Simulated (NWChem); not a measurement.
**C2H2O (ethenone) at 5 levels**

We compute a comparison of 5 runs (HF/STO-3G, HF/3-21G, B3LYP/6-31G*, B2PLYP/aug-cc-pVDZ) of C2H2O (ethenone). 

The results are computed with NWChem 7.3.0.

3 further runs of the same task are left out: 1 that didn't finish, 2 set aside as unsound or not needed.

**What is known from experiment.**

Microwave spectroscopy of gaseous ketene gives, as compiled rm(ρ) parameters, C=C = 1.3140 ± 0.0062 Å, C=O = 1.1600 ± 0.0058 Å, C–H = 1.0740 ± 0.0019 Å and an H–C–H angle of 121.58 ± 0.29° [1]. The corresponding substitution (rs) values are C–H = 1.0825 ± 0.0015 Å and H–C–H = 122.56 ± 0.01° [1]. The two sets differ by 0.0085 Å and 0.98°, more than their quoted uncertainties, because the two conventions treat zero-point vibration differently. The compiled gas-phase dipole moment is 1.42 D [2], also given as 1.422 D [3].

In an argon matrix at 4 K, infrared spectra of the products of 2-cyclopentenone pyrolysis at 1300 K show the ν₂ band, the antisymmetric C=C=O stretch, at 2142 cm⁻¹, close to the band of carbon monoxide, and a weaker ketene band at 1380 cm⁻¹ [7]; the position of the latter suits the CH₂ scissoring mode. For CH₂C¹⁸O, formed in a co-deposited C₂H₂ + ¹⁸O₂ + H ice at 10 K, reflection–absorption infrared spectroscopy places ν₂ at 2106 cm⁻¹ [6]. The difference of 36 cm⁻¹ combines the isotopic redshift with the change of surroundings, so it is not a pure isotope shift. These are anharmonic fundamentals; a harmonic calculation should place ν₂ higher by a few tens of cm⁻¹.

The compiled enthalpy of combustion of the gas to CO₂ and liquid water is −1025.4 kJ/mol [4], with the same figure given for 298.15 K [5]. Combined with the standard formation enthalpies of the products, it implies a formation enthalpy of roughly −47 kJ/mol for gaseous ketene. The compiled formation enthalpies are more negative: −14.6 kcal/mol at 298.15 K [8], equivalent to the −61.1 kJ/mol given at 298 K [9], and −57.99 kJ/mol at 0 K [9]. These are old values, too negative by roughly 13 kJ/mol against modern evaluations, and are unsuitable as benchmarks.

Sources

[1] a printed reference work, on structures of free polyatomic molecules
[2] a printed reference work, on gas-phase electric dipole moments of small molecules
[3] a printed reference work, on electric dipole moments of small molecules
[4] a printed reference work, on combustion and vaporisation enthalpies of simple compounds
[5] a printed reference work, on standard thermochemical data of inorganic and organic substances
[6] "Formation of complex molecules in translucent clouds: Acetaldehyde, vinyl alcohol, ketene, and ethanol via nonenergetic processing of C2H2 ice" (2020, arXiv:2002.06971)
[7] "Thermal Decomposition of 2-Cyclopentenone" (2024, doi:10.1021/acs.jpca.4c05532)
[8] a printed reference work, on thermochemical properties of small carbon compounds
[9] a printed reference work, on gas-phase heats of formation of small molecules

This is context; the session makes no direct comparison.

## Step 1: The structure to begin with

C2H2O: 5 atoms, total charge 0, spin state singlet. SMILES: `C=C=O`. Geometry: relaxed at PBE0-D4/def2-TZVP.

Bond lengths: C1–C2 1.307 Å, C2–O3 1.156 Å, C1–H4 1.080 Å, C1–H5 1.080 Å. Angles: C1–C2–O3 180.0°, C2–C1–H4 119.5°, C2–C1–H5 119.5°, H4–C1–H5 121.1°.

## Step 2: Energy and gradient at HF/STO-3G (run 1)

Input file work.nw:

```
start work
title "C2H2O"
memory 2200 mb
geometry units angstroms noautosym nocenter noautoz
  C     -0.361800     0.279000    -0.270700
  C      0.535300    -0.429800     0.362500
  O      1.329000    -1.057000     0.922700
  H     -1.204100    -0.217300    -0.729100
  H     -0.248500     1.351400    -0.326800
end
basis "ao basis" spherical bse
  * library STO-3G
end
scf
  thresh 1e-08
  maxiter 80
  print low
end
task scf gradient
```

Launch:

```sh
$ nwchem work.nw > work.out
```

The log of the run:

```text
[...]
  functions       =    17
[...]
  wavefunction    = RHF
[...]
         Total SCF energy =   -149.724309613704
      One-electron energy =   -320.790091673952
      Two-electron energy =    112.276283790327
 Nuclear repulsion energy =     58.789498269921
        Time for solution =      0.2s
[...]
                         RHF ENERGY GRADIENTS
    atom               coordinates                        gradient
                 x          y          z           x          y          z
   1 C      -0.683703   0.527234  -0.511549   -0.004923   0.003821  -0.003470
   2 C       1.011570  -0.812204   0.685026    0.052107  -0.041152   0.036777
   3 O       2.511446  -1.997440   1.743650   -0.046156   0.036466  -0.032577
   4 H      -2.275419  -0.410637  -1.377799   -0.003379  -0.004283  -0.001570
   5 H      -0.469597   2.553776  -0.617562    0.002351   0.005149   0.000840
 Task  times  cpu:        0.2s     wall:        0.2s
 Total times  cpu:        0.3s     wall:        0.3s
```

Run time: 0.8 s. Hardware: 1 thread of Intel Xeon 6975P-C (Granite Rapids), shared host; peak memory 0.099 GiB.

## Step 3: Energy and gradient at HF/3-21G (run 2)

Input file c2h2o.nw:

```
START c2h2o
memory stack 880 mb heap 220 mb global 1100 mb
charge 0

GEOMETRY noautosym nocenter noautoz
 C    -0.361800    0.279000   -0.270700
 C     0.535300   -0.429800    0.362500
 O     1.329000   -1.057000    0.922700
 H    -1.204100   -0.217300   -0.729100
 H    -0.248500    1.351400   -0.326800
END

BASIS spherical bse
 C library 3-21G
 O library 3-21G
 H library 3-21G
END

SCF
 thresh 1e-08
 maxiter 80
END

TASK scf gradient
```

Launch:

```sh
$ nwchem c2h2o.nw > c2h2o.out
```

The log of the run:

```text
[...]
  functions       =    31
[...]
  wavefunction    = RHF
[...]
         Total SCF energy =   -150.876145047259
      One-electron energy =   -320.831235508730
      Two-electron energy =    111.165592191550
 Nuclear repulsion energy =     58.789498269921
        Time for solution =      0.3s
[...]
                         RHF ENERGY GRADIENTS
    atom               coordinates                        gradient
                 x          y          z           x          y          z
   1 C      -0.683703   0.527234  -0.511549   -0.005047   0.003932  -0.003561
   2 C       1.011570  -0.812204   0.685026    0.016602  -0.013094   0.011719
   3 O       2.511446  -1.997440   1.743650   -0.007639   0.006027  -0.005392
   4 H      -2.275419  -0.410637  -1.377799   -0.005853  -0.004835  -0.003022
   5 H      -0.469597   2.553776  -0.617562    0.001937   0.007970   0.000256
[...]
```

It took 0.86 s on 1 thread of Intel Xeon 6975P-C (Granite Rapids), shared host; peak memory 0.099 GiB.

Runs 3 to 4 aren't shown in full; the table further down has their settings and results.

## Step 4: The energy at B2PLYP/aug-cc-pVDZ (run 5)

Input file c2h2o.nw:

```
start c2h2o
title "C2H2O energy"
memory 2200 mb

geometry noautosym nocenter noautoz
   C    -0.361800    0.279000   -0.270700
   C     0.535300   -0.429800    0.362500
   O     1.329000   -1.057000    0.922700
   H    -1.204100   -0.217300   -0.729100
   H    -0.248500    1.351400   -0.326800
end

basis spherical bse
   C library aug-cc-pVDZ
   O library aug-cc-pVDZ
   H library aug-cc-pVDZ
end

dft
   xc hfexch 0.53 becke88 0.47 lyp 0.73 mp2 0.27
   dftmp2 semidirect
   mult 1
   grid xfine
   convergence energy 1e-08
   iterations 100
   mulliken
end

mp2
   freeze core 3
end

task dft
```

Launch:

```sh
$ nwchem c2h2o.nw > c2h2o.out
```

The log of the run:

```text
[...]
          Wavefunction type:  closed shell.
          No. of atoms     :     5
          No. of electrons :    22
[...]
          Charge           :     0
          Spin multiplicity:     1
[...]
          AO basis - number of functions:    87
[...]
              XC Information
              --------------
                     Hartree-Fock (Exact) Exchange  0.530
                    Becke 1988 Exchange Functional  0.470
              Lee-Yang-Parr Correlation Functional  0.730
[...]
 d= 0,ls=0.0,diis     1   -152.2655810953 -2.11D+02  1.70D-02  5.20D-01     2.0
[...]
 d= 0,ls=0.0,diis    11   -152.3283174207 -4.49D-09  2.36D-07  1.02D-09    19.1
         Total DFT energy =     -152.328317420730
      One electron energy =     -322.299281805702
           Coulomb energy =      131.005267452407
    Exchange-Corr. energy =      -19.823801337356
 Nuclear repulsion energy =       58.789498269921
[...]
      Total Density - Mulliken Population Analysis
     ---------------------------------------------
    Atom       Charge   Shell Charges
 -----------   ------   -------------------------------------------------------
    1 C    6     5.21   2.02  0.63  0.27 -0.15  2.15  0.35  0.01  0.05 -0.12
    2 C    6     5.86   2.02  0.71  0.69 -0.01  1.91  0.25  0.07  0.18  0.04
    3 O    8     8.33   2.01  0.86  0.92  0.14  2.81  1.48  0.07  0.02  0.02
    4 H    1     1.30   0.75  0.54  0.01  0.03 -0.03
    5 H    1     1.30   0.75  0.54  0.01  0.03 -0.03
[...]
  Basis functions       =     87
[...]
```

Run time: 21 s. Hardware: 1 thread of Intel Xeon 6975P-C (Granite Rapids), shared host; peak memory 0.2 GiB.

## Step 5: Overview of the runs

| run | level | iteration cap | module | energy (Eh) | largest force (eV/Å) | wall time |
| --- | --- | --- | --- | --- | --- | --- |
| 1 | HF/STO-3G | 80 | scf | -149.724310 | 3.903 | 0.8 s |
| 2 | HF/3-21G | 80 | scf | -150.876145 | 1.243 | 0.86 s |
| 3 | B3LYP/6-31G* (spherical functions) | 100 | dft | -152.595039 | 1.681 | 8.1 s |
| 4 | B3LYP/6-31G* (Cartesian functions) | 100 | dft | -152.597912 | 1.646 | 8.4 s |
| 5 | B2PLYP/aug-cc-pVDZ | 100 | dft | -152.481033 | – | 21 s |

## Step 6: Results

| quantity | value |
| --- | --- |
| run 5: total energy | -152.48103 Eh |
| run 5: dipole moment (SCF part) | 1.61 D |
| run 5: HOMO energy (SCF part's orbitals) | -8.18 eV |
| run 5: LUMO energy (SCF part's orbitals) | 0.27 eV |
| run 5: HOMO–LUMO gap (SCF part's orbitals) | 8.45 eV |

**Reading.** Over runs 2, 3, 4, 5 the dipole moment (its size) runs from 1.40 D (B3LYP/6-31G*) to 1.73 D (HF/3-21G). The two ends differ in method and basis. Over runs 2, 3, 4, 5 the HOMO–LUMO gap runs from 5.67 eV (B3LYP/6-31G*) to 13.47 eV (HF/3-21G). Totals of different functionals can't be ranked against each other. In run 1 the basis is minimal, so the values are rough. All runs together took 39 s, the longest 21 s.
